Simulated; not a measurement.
**Ytterbium, fcc: HSE06 after PBE**

Aim: see what exact exchange does to the levels, and what it costs. Spin polarisation is left out. The geometry was relaxed under PBE beforehand and is kept. Exact exchange is dear, so the k-mesh is coarse, and PBE is run on the same mesh for comparison.

Computed with an electronic-structure code (DFT, plane waves (420 eV) with PBE-made PAW files, scalar-relativistic; functionals as named at each step, unless a step says otherwise).

### Step 1. The structure to begin with

Symmetry: Fm-3m, No. 225, cubic system. Conventional cell: a = 5.230 Å, b = 5.230 Å, c = 5.230 Å, α = 90.00°, β = 90.00°, γ = 90.00°. Yb (site symmetry m-3m) is surrounded by 12 Yb at 3.70 Å.

As a file:

```xyz
1
Lattice="0.0000 2.6152 2.6152 2.6152 0.0000 2.6152 2.6152 2.6152 0.0000" Properties=species:S:1:pos:R:3 pbc="T T T"
Yb    0.0000    0.0000    0.0000
```

### Step 2. PBE on the coarse mesh

The run with PBE.

Input file input.yaml:

```yaml
crystal:
  lattice:
    - [0.0, 2.6151646953, 2.6151646953]
    - [2.6151646953, 0.0, 2.6151646953]
    - [2.6151646953, 2.6151646953, 0.0]
  atoms:
    - { symbol: Yb, position: [0.0, 0.0, 0.0] }
hamiltonian:
  xc: pbe
  pseudopotentials:
    kind: paw
    paw:
      Yb: "pseudopotentials/Yb.paw"
basis:
  ecutwfc: 420
  fft_grid_basis: typed
kpoints:
  mp_grid: { grid: [5, 5, 5], shift: [0, 0, 0] }
magnetization:
  spin_polarized: false
scf:
  occupations: { method: fermi_dirac, width: 0.1 }
```

### Step 3. HSE06, coarse mesh

The run with HSE06.

input.yaml: that of step 2 with these lines changed.

```diff
@@ -8,3 +8,3 @@
 hamiltonian:
-  xc: pbe
+  xc: hse06
   pseudopotentials:
```

(Steps that only read results are left out.)

What does the calculation give? Wanted: PBE: gap; HSE06: gap.

**Answer**, as computed:

```
                         quantity                         value
                         PBE: gap  none (levels filled in part)
                       HSE06: gap  none (levels filled in part)
HSE06: SCF cycles, exchange loops                         27, 2
 HSE06: CPU time over that of PBE                            16
```

**Reading.** Both PBE and HSE06 leave levels filled in part. The hybrid took 16 times as much CPU time as PBE on the same settings. HSE06 needed 2 outer loops of the exchange operator. The cell taken over is 13 % smaller than the measured one (41.28 Å³/atom, COD), which weighs on all values here. Absolute energies differ from functional to functional, by eV per atom at times, and say nothing by themselves.

**Sources of the measured values.**

The values below are for the bulk metal and come from reference works; they serve as general checks rather than fine tests. The cubic lattice constant is 5.4848 Å at 297 K [1] and 5.481 Å at room temperature [2], a difference of 0.004 Å. Thermal expansion makes the room-temperature cell larger than a static one by roughly 0.03 Å, far more than that difference. The density is given as 6.972 g/cm³ [3], 6.977 g/cm³ [4] and 6.98 g/cm³ [5], in keeping with these cells.

The enthalpy of atomization at 298 K is 152.009 kJ/mol [7] or 152.1 kJ/mol [10]. The standard entropy at 298 K is 59.831 J/(mol K) [7], 59.9 J/(mol K) [8] or 14.31 cal/(mol K) [6]; in common units the three agree within 0.1 J/(mol K). The first carries the label alpha [7], a name now usually kept for the hexagonal low-temperature form, but the cubic form is the stable one at 298 K, so the value probably belongs to it. The heat capacity at constant pressure is 6.39 cal/(mol K) at 298.15 K [6]. The change from the β phase to the body-centred cubic γ phase, which takes place on heating to roughly 800 °C, absorbs 1.75 kJ/mol [8].

Two sublimation enthalpies need care. The value of 36.479 kcal/mol at 0 K [6] probably belongs to the hexagonal phase, which is stable at low temperature, although it lies within 1 kJ/mol of the atomization enthalpies above. The value of 155.6 kJ/mol [9] is about 3.5 kJ/mol higher than the atomization enthalpies above; the compilations differ here, and the choice between them stays open.

Sources

[1] a printed reference work, on crystal structure data of rare earth metals
[2] a printed reference work, on close-packed crystal structures of the elements
[3] a printed reference work, on nodularising agents and rare earths for cast iron
[4] a printed reference work, on physical and magnetic constants of rare-earth metals
[5] a printed reference work, on magnetic properties of rare earth metals
[6] a printed reference work, on thermochemical properties of inorganic compounds and elements
[7] a printed reference work, on thermochemical data of inorganic substances
[8] a printed reference work, on thermodynamic properties of rare-earth metals
[9] a printed reference work, on thermodynamic data of lanthanide elements and compounds
[10] a printed reference work, on atomization energies and heats of formation in teaching

Cost: of two timed runs behind this, the shorter took 0.47 s of wall time and the longer 6.1 s, on 4 threads (processor not recorded). The program was a development build.
